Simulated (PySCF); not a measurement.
# PO (SMILES O=[P]) at UM06-L/cc-pVTZ

Aim: the vertical doublet–quartet gap of PO at UM06-L/cc-pVTZ, from 2 runs. 

The results are computed with PySCF 2.14.0.

4 further runs of the same task are left out: 4 set aside as unsound or not needed.

**What is known from experiment.**

Q: How long is the bond?
A: Ultraviolet spectroscopy gives an equilibrium length $r_e = 1.4759$ Å [6]. An older compiled distance is $147.4$ pm [5]. Another old value, $1.449$ Å [4], is too short: it disagrees with the rotational constant below, whereas $1.4759$ Å fits it.

Q: What is the rotational constant?
A: For $^{31}\mathrm{P}^{16}\mathrm{O}$ in its $X\,^2\Pi$ ground state, the compiled $B_e$ is $0.7337$ cm$^{-1}$ [1].

Q: How far is the ground state split?
A: The two components of $X\,^2\Pi$ lie $223.8$ cm$^{-1}$ apart, an old value read from the heads of electronic bands [8].

Q: How strongly does PO bind an electron?
A: Compiled electron affinities of the neutral radical are $1.092$ eV [3] and $1.11$ eV [2], the latter being the older value. Spin-orbit coupling lowers neutral PO by half the doublet splitting, so a calculation without it overestimates the affinity by roughly $0.01$ eV on this account.

Q: How strong is the bond?
A: The compiled bond energy is $141$ kcal/mol [7]. Zero-point vibration takes up roughly $2$ kcal/mol of the well depth, so a static calculation should give a larger figure than a dissociation energy counted from the lowest vibrational level.

Sources

[1] a printed reference work, on spectroscopic constants of diatomic molecules
[2] a printed reference work, on molecular dipole moments, polarizabilities and electron affinities
[3] a printed reference work, on electron affinities of atoms and small molecules
[4] a printed reference work, on dissociation energies and lengths of chemical bonds
[5] a printed reference work, on bond energies and lengths of gaseous monoxides
[6] a printed reference work, on gas-phase molecular structures of inorganic molecules
[7] a printed reference work, on lone pairs, electronegativity and diatomic bond energies
[8] a printed reference work, on spectroscopic constants of diatomic molecules

This is context; the session makes no direct comparison.

## (1) The system as given

PO: 2 atoms, total charge 0, spin state doublet. As SMILES, `O=[P]`. The shape is that of a PBE0-D4/def2-TZVP optimisation.

Bond lengths: O1–P2 1.474 Å.

## (2) A single-point energy at UM06-L/cc-pVTZ

Contents of input.py:

```python
from pyscf import gto, dft

system = gto.Mole()
system.atom = [
    ('O', (0.000000, -0.000000, -0.009450)),
    ('P', (-0.000000, 0.000000, 1.464540)),
]
system.spin = 1
system.basis = 'cc-pvtz'
system.verbose = 4
system.max_memory = 1860
system.charge = 0
system.build()

mf = dft.UKS(system, xc='m06-l')
mf.grids.level = 5
mf.conv_tol = 1e-10
mf.kernel()
if not mf.converged:
    mf = mf.newton().run(mf.mo_coeff, mf.mo_occ)

energy = mf.e_tot
print('Final energy', energy)
```

On the command line:

```
$ OMP_NUM_THREADS=1 python input.py
```

Output:

```text
PySCF version 2.14.0

[INPUT] num. atoms = 2
[INPUT] num. electrons = 23
[INPUT] charge = 0
[INPUT] spin (= nelec alpha-beta = 2S) = 1
[INPUT] symmetry False subgroup None
[INPUT] Mole.unit = angstrom
[INPUT] Symbol           X                Y                Z      unit          X                Y                Z       unit  Magmom
[INPUT]  1 O      0.000000000000   0.000000000000  -0.009450000000 AA    0.000000000000   0.000000000000  -0.017857911877 Bohr   0.0
[INPUT]  2 P      0.000000000000   0.000000000000   1.464540000000 AA    0.000000000000   0.000000000000   2.767579498471 Bohr   0.0

nuclear repulsion = 43.0812049677406
number of shells = 18
number of NR pGTOs = 101
number of NR cGTOs = 64
basis = cc-pvtz
ecp = {}

******** <class 'pyscf.dft.uks.UKS'> ********
method = UKS
initial guess = minao
damping factor = 0
level_shift factor = 0
DIIS = <class 'pyscf.scf.diis.CDIIS'>
diis_start_cycle = 1
diis_space = 8
diis_damp = 0
SCF conv_tol = 1e-10
SCF conv_tol_grad = None
SCF max_cycles = 50
direct_scf = True
direct_scf_tol = 1e-13
number electrons alpha = 12  beta = 11
XC library pyscf.dft.libxc version 7.0.0
    S. Lehtola, C. Steigemann, M. J.T. Oliveira, and M. A.L. Marques.,  SoftwareX 7, 1–5 (2018)
XC functionals = m06-l
    Y. Zhao and D. G. Truhlar.,  Theor. Chem. Acc. 120, 215 (2008)
radial grids:
    Treutler-Ahlrichs [JCP 102, 346 (1995); DOI:10.1063/1.469408] (M4) radial grids

becke partition: Becke, JCP 88, 2547 (1988); DOI:10.1063/1.454033
pruning grids: <function nwchem_prune>
grids dens level: 5
symmetrized grids: False
atomic radii adjust function: <function treutler_atomic_radii_adjust>
small_rho_cutoff = 0
Set gradient conv threshold to 1e-05
tot grids = 86568
init E= -416.708383763453

[... the frontier-level lines of each cycle are left out ...]



cycle= 1 E= -416.378093212866  delta_E= 0.33  |g|= 0.653  |ddm|= 1.02
cycle= 2 E= -414.01256067864  delta_E= 2.37  |g|= 2.09  |ddm|= 1.25
cycle= 3 E= -416.551997685469  delta_E= -2.54  |g|= 0.0941  |ddm|= 1.07
cycle= 4 E= -416.557577422886  delta_E= -0.00558  |g|= 0.0394  |ddm|= 0.128
cycle= 5 E= -416.558653621969  delta_E= -0.00108  |g|= 0.00482  |ddm|= 0.0318
cycle= 6 E= -416.558665599532  delta_E= -1.2e-05  |g|= 0.00121  |ddm|= 0.00431
cycle= 7 E= -416.55866647877  delta_E= -8.79e-07  |g|= 0.000365  |ddm|= 0.00144
cycle= 8 E= -416.558666565318  delta_E= -8.65e-08  |g|= 0.000117  |ddm|= 0.000417
cycle= 9 E= -416.55866657747  delta_E= -1.22e-08  |g|= 3.69e-05  |ddm|= 0.000154
cycle= 10 E= -416.558666580365  delta_E= -2.89e-09  |g|= 1.47e-05  |ddm|= 8.63e-05
cycle= 11 E= -416.558666580987  delta_E= -6.22e-10  |g|= 3.34e-06  |ddm|= 5.29e-05
cycle= 12 E= -416.558666581014  delta_E= -2.67e-11  |g|= 1.07e-06  |ddm|= 1.53e-05
Extra cycle  E= -416.558666581019  delta_E= -5.51e-12  |g|= 1e-06  |ddm|= 9.49e-06
converged SCF energy = -416.558666581019  <S^2> = 0.75511045  2S+1 = 2.0051039
Final energy -416.5586665810192
```

It took 14 s on 1 thread of Arm Neoverse V2, shared host; peak memory 0.34 GiB.

## (3) The quartet, same level

Contents of geometry.xyz:

```xyz
2
OP
O      0.000000     0.000000    -0.009450
P      0.000000     0.000000     1.464540
```

Contents of input.py:

```python
from pyscf import gto, dft

mol = gto.M(
    atom='geometry.xyz',
    basis='cc-pvtz',
    spin=3,
    charge=0,
    verbose=3,
    max_memory=1860,
)

calc0 = dft.UKS(mol)
calc0.xc = 'm06-l'
calc0.conv_tol = 1e-10
calc0.grids.level = 5
calc0.kernel()
if not calc0.converged:
    calc0 = calc0.newton().run(calc0.mo_coeff, calc0.mo_occ)

etot = calc0.e_tot
print('Final energy', etot)
```

On the command line:

```
$ OMP_NUM_THREADS=1 python input.py
```

Output:

```text
WARN: HOMO -0.159058229290381 >= LUMO -0.402295126117062

WARN: HOMO -0.0744745206197175 >= LUMO -0.181260951624242

WARN: HOMO -0.188671571156237 >= LUMO -0.310114139569825

WARN: HOMO -0.192531185123829 >= LUMO -0.307758426625904

WARN: HOMO -0.18788640994881 >= LUMO -0.302926944919982

WARN: HOMO -0.188899029554919 >= LUMO -0.303344531232147

WARN: HOMO -0.189028288795691 >= LUMO -0.30326628840589

WARN: HOMO -0.189122978938911 >= LUMO -0.303295848395967

WARN: HOMO -0.189088515900953 >= LUMO -0.30325836780124

WARN: HOMO -0.189095593718272 >= LUMO -0.30326381300562

WARN: HOMO -0.189095874208281 >= LUMO -0.303262585848568

WARN: HOMO -0.189096906156147 >= LUMO -0.303263055561086

WARN: HOMO -0.189096888374661 >= LUMO -0.303262764844405

converged SCF energy = -416.408359471832  <S^2> = 3.7613489  2S+1 = 4.0056704
Final energy -416.4083594718321
```

Run time: 14 s. Hardware: 1 thread of Arm Neoverse V2, shared host; peak memory 0.34 GiB.

## (4) Outcome

At UM06-L/cc-pVTZ:

| quantity | value |
| --- | --- |
| doublet: total energy | -416.55867 Eh |
| doublet: dipole moment | 1.87 D |
| doublet: HOMO energy (highest over α and β) | -4.51 eV |
| doublet: LUMO energy (lowest over α and β) | -4.00 eV |
| doublet: ⟨S²⟩ | 0.755 |
| quartet: total energy | -416.40836 Eh |
| quartet: dipole moment | 1.42 D |
| quartet: HOMO energy (highest over α and β) | -5.15 eV |
| quartet: ⟨S²⟩ | 3.761 |
| vertical energy of the quartet above the doublet | 4.090 eV |

What this shows: At this shape the quartet lies 4.09 eV (395 kJ/mol) above the doublet.
